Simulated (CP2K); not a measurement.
**SO3 (sulfur trioxide): HF/STO-3G**

What is the vertical electron affinity of SO3 (sulfur trioxide) at HF/STO-3G? 

Program for the calculation: CP2K 2026.2.

9 further runs of the same task are left out: 6 that didn't finish, 3 set aside as unsound or not needed.

**Experimental background.**

Sulfur trioxide, SO₃, free molecule

The free SO₃ molecule is planar with D₃h symmetry, its three equivalent S–O bonds having strong multiple-bond character and a length of 1.4198 Å from infrared spectroscopy, a compiled value [8]. Removing one oxygen atom to leave SO₂ takes 342.7 kJ/mol in a reference compilation [7]. A static well depth exceeds the zero-kelvin dissociation energy by roughly 14 kJ/mol, the zero-point energy lost when the bond breaks.

For formation of the gas from the elements, reference works give enthalpies of −94.6 kcal/mol at 298.16 K [1], −94.39 kcal/mol at 298.15 K [2] and −395.4 kJ/mol [3]; these agree to within about 1 kJ/mol. The compiled standard molar entropy of the gas is 256.65 J/(mol K) at 298.15 K [4].

The electrons are firmly held, with a compiled first ionisation energy of 12.82 eV [6]. The oxygen atoms are only weakly basic: the compiled proton affinity is 588.3 kJ/mol [5], well below that of water.

The asymmetric stretch ν₃ is represented by an infrared band at 1396 cm⁻¹, assigned to SO₃ in an SO₂-containing mixed ice irradiated with soft X-rays at 50 K [9]. The same table also lists the band for unirradiated ice at 90 K [9], which makes its assignment to an irradiation product uncertain. It belongs in any case to a molecule in ice, and is a poor reference for the free molecule.

Sources

[1] a printed reference work, on thermodynamic properties and molecular dipole moments tables
[2] a printed reference work, on heats and free energies of formation of compounds
[3] a printed reference work, on standard thermodynamic properties of inorganic and organic substances
[4] a printed reference work, on thermochemical data of inorganic oxides and sulfates
[5] a printed reference work, on gas-phase proton affinities of small molecules
[6] a printed reference work, on ionisation energies of gas-phase atoms and small molecules
[7] a printed reference work, on melting points, boiling points and bond dissociation energies
[8] a printed reference work, on gas-phase molecular structures of inorganic molecules
[9] "The effect of broadband soft X-rays in SO2-containing ices: Implication on the photochemistry of ices towards young stellar objects" (2015, arXiv:1509.00237)

This is context; the session makes no direct comparison.

## (1) Starting point

SO3: 4 atoms, total charge 0, spin state singlet. SMILES: `O=S(=O)=O`. Geometry: relaxed at PBE0-D4/def2-TZVP.

Bond lengths: O1–S2 1.419 Å, S2–O3 1.419 Å, S2–O4 1.419 Å. Angles: O1–S2–O3 120.0°, O1–S2–O4 120.0°, O3–S2–O4 120.0°.

## (2) A single-point energy at HF/STO-3G

File molecule.xyz:

```xyz
4

O     -1.121570    -0.684610     0.536720
S      0.000010    -0.000030    -0.000040
O      1.308940    -0.327680     0.440460
O     -0.187380     1.012320    -0.977150
```

File gas.inp:

```
&FORCE_EVAL
  METHOD QS
  &DFT
    BASIS_SET_FILE_NAME ./sto_3g.basis
    POTENTIAL_FILE_NAME POTENTIAL
    &QS
      METHOD GAPW
      EPS_DEFAULT 1.0E-10
    &END QS
    &MGRID
      CUTOFF 280
      REL_CUTOFF 50
      NGRIDS 4
    &END MGRID
    ! no periodic images
    &POISSON
      PERIODIC NONE
      POISSON_SOLVER WAVELET
    &END POISSON
    &SCF
      SCF_GUESS ATOMIC
      EPS_SCF 1.0E-07
      MAX_SCF 150
      ADDED_MOS 5
      &DIAGONALIZATION
        ALGORITHM STANDARD
      &END DIAGONALIZATION
      &MIXING
        METHOD DIRECT_P_MIXING
        ALPHA 0.4
      &END MIXING
    &END SCF
    &XC
      &XC_FUNCTIONAL NONE
      &END XC_FUNCTIONAL
      ! exact exchange
      &HF
        FRACTION 1
        &SCREENING
          EPS_SCHWARZ 1.0E-10
        &END SCREENING
        &MEMORY
          MAX_MEMORY 1050
        &END MEMORY
      &END HF
    &END XC
    &PRINT
      &MOMENTS
        PERIODIC F
        REFERENCE COM
        MAX_MOMENT 1
      &END MOMENTS
      &MO ON
        ENERGIES T
        OCCUPATION_NUMBERS T
        NDIGITS 6
        &EACH
          QS_SCF 0
        &END EACH
        ADD_LAST NUMERIC
      &END MO
      &LOWDIN ON
      &END LOWDIN
      &HIRSHFELD OFF
      &END HIRSHFELD
    &END PRINT
  &END DFT
  ! structure
  &SUBSYS
    ! box in angstrom
    &CELL
      ABC 12.4 12.4 12.4
      PERIODIC NONE
    &END CELL
    &TOPOLOGY
      COORD_FILE_NAME molecule.xyz
      COORD_FILE_FORMAT XYZ
      &CENTER_COORDINATES
      &END CENTER_COORDINATES
    &END TOPOLOGY
    &KIND O
      BASIS_SET STO-3G
      POTENTIAL ALL
      LEBEDEV_GRID 194
      RADIAL_GRID 100
    &END KIND
    &KIND S
      BASIS_SET STO-3G
      POTENTIAL ALL
      LEBEDEV_GRID 194
      RADIAL_GRID 100
    &END KIND
  &END SUBSYS
&END FORCE_EVAL
&GLOBAL
  PROJECT gas
  RUN_TYPE ENERGY
  PRINT_LEVEL MEDIUM
&END GLOBAL
```

Command:

```console
$ OMP_NUM_THREADS=1 cp2k.psmp gas.inp > gas.out
```

The program printed:

```text
CP2K| version string:                                       CP2K version 2026.2
[...]
 GLOBAL| Method name                                                        CP2K
[...]
 GLOBAL| Run type                                                         ENERGY
[...]
 *** WARNING in qs_environment.F:2210 :: More added MOs requested than     ***
 *** available. The full set of unoccupied MOs will be used. Use           ***
 *** 'ADDED_MOS -1' to always use all available MOs and to get rid of this ***
[...]
 DFT| Spin restricted Kohn-Sham (RKS) calculation                            RKS
 DFT| Multiplicity                                                             1
[...]
 DFT| Charge                                                                   0
[...]
 QS| Method:                                                                GAPW
[...]
 QS| Density cutoff [a.u.]:                                                140.0
[...]
 QS| Relative density cutoff [a.u.]:                                        25.0
[...]
                             - Atoms:                                          4
[...]
                             - Spherical basis functions:                     24
[...]
 Number of electrons:                                                         40
[...]
     1 P_Mix/Diag. 0.40E+00    1.6     1.16646969      -615.2986084978 -6.15E+02
[...]
    16 DIIS/Diag.  0.10E-06    0.9     0.00000008      -614.2361718410 -2.27E-13
  *** SCF run converged in    16 steps ***
[...]
  Overlap energy of the core charge distribution:               0.00000539345694
  Self energy of the core charge distribution:               -390.67385281244566
  Core Hamiltonian energy:                                   -238.31094068257019
  Hartree energy:                                              63.04006390320202
  Exchange-correlation energy:                                  0.00000000000000
  Hartree-Fock Exchange energy:                               -50.31677752577846
[...]
                     Mulliken Population Analysis
 #  Atom  Element  Kind  Atomic population                           Net charge
       1     O        1          8.468801                             -0.468801
       2     S        2         14.593597                              1.406403
       3     O        1          8.468803                             -0.468803
       4     O        1          8.468799                             -0.468799
 # Total charge                             40.000000                  0.000000
[...]
  Dipole moment [Debye]
    X=  0.8412844E-04 Y= -0.1903748E-03 Z= -0.2579918E-03  Total=      0.0003315
 ENERGY| Total FORCE_EVAL ( QS ) energy [hartree]           -614.236171841019882
[...]
```

Wall time 17 s (1 thread of Arm Neoverse V1, shared host); peak memory 0.72 GiB.

## (3) The doublet anion at the same level

File calc.inp:

```
&GLOBAL
  PROJECT_NAME calc
  RUN_TYPE ENERGY
  PRINT_LEVEL MEDIUM
&END GLOBAL

&FORCE_EVAL
  METHOD QUICKSTEP
  &DFT
    BASIS_SET_FILE_NAME ./sto_3g.basis
    POTENTIAL_FILE_NAME POTENTIAL
    CHARGE -1
    MULTIPLICITY 2
    UNRESTRICTED_KOHN_SHAM T
    ! Quickstep
    &QS
      METHOD GAPW
      EPS_DEFAULT 1.0E-10
    &END QS
    &MGRID
      CUTOFF 280
      REL_CUTOFF 50
      NGRIDS 4
    &END MGRID
    ! isolated system
    &POISSON
      PERIODIC NONE
      POISSON_SOLVER WAVELET
    &END POISSON
    ! self-consistent field
    &SCF
      SCF_GUESS ATOMIC
      EPS_SCF 1.0E-06
      MAX_SCF 50
      &OT
        MINIMIZER DIIS
        PRECONDITIONER FULL_SINGLE_INVERSE
      &END OT
      &OUTER_SCF
        EPS_SCF 1.0E-06
        MAX_SCF 5
      &END OUTER_SCF
    &END SCF
    &XC
      &XC_FUNCTIONAL NONE
      &END XC_FUNCTIONAL
      ! exact exchange
      &HF
        FRACTION 1
        &SCREENING
          EPS_SCHWARZ 1.0E-10
        &END SCREENING
        &MEMORY
          MAX_MEMORY 1050
        &END MEMORY
      &END HF
    &END XC
    ! extra output
    &PRINT
      &MOMENTS
        PERIODIC F
        REFERENCE COM
        MAX_MOMENT 1
      &END MOMENTS
      &MO_CUBES
        NLUMO 5
        NHOMO -1
        WRITE_CUBE F
      &END MO_CUBES
      &LOWDIN ON
      &END LOWDIN
      &HIRSHFELD OFF
      &END HIRSHFELD
    &END PRINT
  &END DFT
  ! structure
  &SUBSYS
    ! box in angstrom
    &CELL
      ABC 12.4 12.4 12.4
      PERIODIC NONE
    &END CELL
    &COORD
      O     -1.121570    -0.684610     0.536720
      S      0.000010    -0.000030    -0.000040
      O      1.308940    -0.327680     0.440460
      O     -0.187380     1.012320    -0.977150
    &END COORD
    &TOPOLOGY
      &CENTER_COORDINATES
      &END CENTER_COORDINATES
    &END TOPOLOGY
    &KIND O
      BASIS_SET STO-3G
      POTENTIAL ALL
      LEBEDEV_GRID 194
      RADIAL_GRID 100
    &END KIND
    &KIND S
      BASIS_SET STO-3G
      POTENTIAL ALL
      LEBEDEV_GRID 194
      RADIAL_GRID 100
    &END KIND
  &END SUBSYS
&END FORCE_EVAL
```

Command:

```console
$ OMP_NUM_THREADS=1 cp2k.psmp -i calc.inp > calc.out 2>&1
```

The program printed:

```text
CP2K| version string:                                       CP2K version 2026.2
[...]
 GLOBAL| Method name                                                        CP2K
[...]
 GLOBAL| Run type                                                         ENERGY
[...]
 DFT| Spin unrestricted (spin-polarized) Kohn-Sham calculation               UKS
 DFT| Multiplicity                                                             2
[...]
 DFT| Charge                                                                  -1
[...]
 QS| Method:                                                                GAPW
[...]
 QS| Density cutoff [a.u.]:                                                140.0
[...]
 QS| Relative density cutoff [a.u.]:                                        25.0
[...]
                             - Atoms:                                          4
[...]
                             - Spherical basis functions:                     24
[...]
 Number of electrons:                                                         21
[...]
     1 OT DIIS     0.80E-01    1.7     0.86324616      -583.9003996308 -5.84E+02
[...]
    21 OT DIIS     0.80E-01    1.1     0.00000076      -614.0850476899 -1.19E-11
  *** SCF run converged in    21 steps ***
[...]
  Overlap energy of the core charge distribution:               0.00000539345694
  Self energy of the core charge distribution:               -390.67385281244566
  Core Hamiltonian energy:                                   -236.07816796313432
  Hartree energy:                                              61.44092419684268
  Exchange-correlation energy:                                  0.00000000000000
  Hartree-Fock Exchange energy:                               -51.14827271096122
[...]
                     Mulliken Population Analysis
 #  Atom  Element  Kind  Atomic population (alpha,beta) Net charge  Spin moment
       1     O        1         4.433654     4.250787    -0.684441     0.182868
       2     S        2         7.699016     7.247677     1.053308     0.451339
       3     O        1         4.433659     4.250779    -0.684438     0.182881
       4     O        1         4.433671     4.250758    -0.684429     0.182913
 # Total charge and spin       21.000000    20.000000    -1.000000     1.000000
[...]
  Dipole moment [Debye]
    X=  0.9768455E-04 Y= -0.1161366E-04 Z= -0.1822907E-03  Total=      0.0002071
[...]
 HOMO - LUMO gap [eV] :   14.235178
 ENERGY| Total FORCE_EVAL ( QS ) energy [hartree]           -614.085047689919406
[...]
```

Run time: 5 min. Hardware: 1 thread of Arm Neoverse V1, shared host; peak memory 0.77 GiB.

## (4) Outcome

Level: HF/STO-3G.

| quantity | value |
| --- | --- |
| singlet SO3: total energy | -614.23617 Eh |
| singlet SO3: dipole moment | 0.00 D |
| singlet SO3: HOMO energy | -9.57 eV |
| singlet SO3: LUMO energy | 4.19 eV |
| singlet SO3: HOMO–LUMO gap | 13.75 eV |
| doublet anion: total energy | -614.08505 Eh |
| doublet anion: HOMO energy (highest over α and β) | 4.05 eV |
| doublet anion: LUMO energy (lowest over α and β) | 15.49 eV |
| doublet anion: ⟨S²⟩ | 0.753 |
| vertical electron affinity (to the doublet anion) | -4.112 eV |

**Reading.** The anion lies 4.11 eV (95 kcal/mol) above the neutral: the electron isn't bound at this level, and such a value depends on the basis. Without diffuse functions anions come out too high. Hartree–Fock misses the correlation that binds many anions. In a minimal basis such a difference can be off by several eV, whatever the method. The HOMO (doublet anion) lies at positive energy, 4.05 eV: the electron is unbound at this level or held by a compact basis; values depend on the basis.
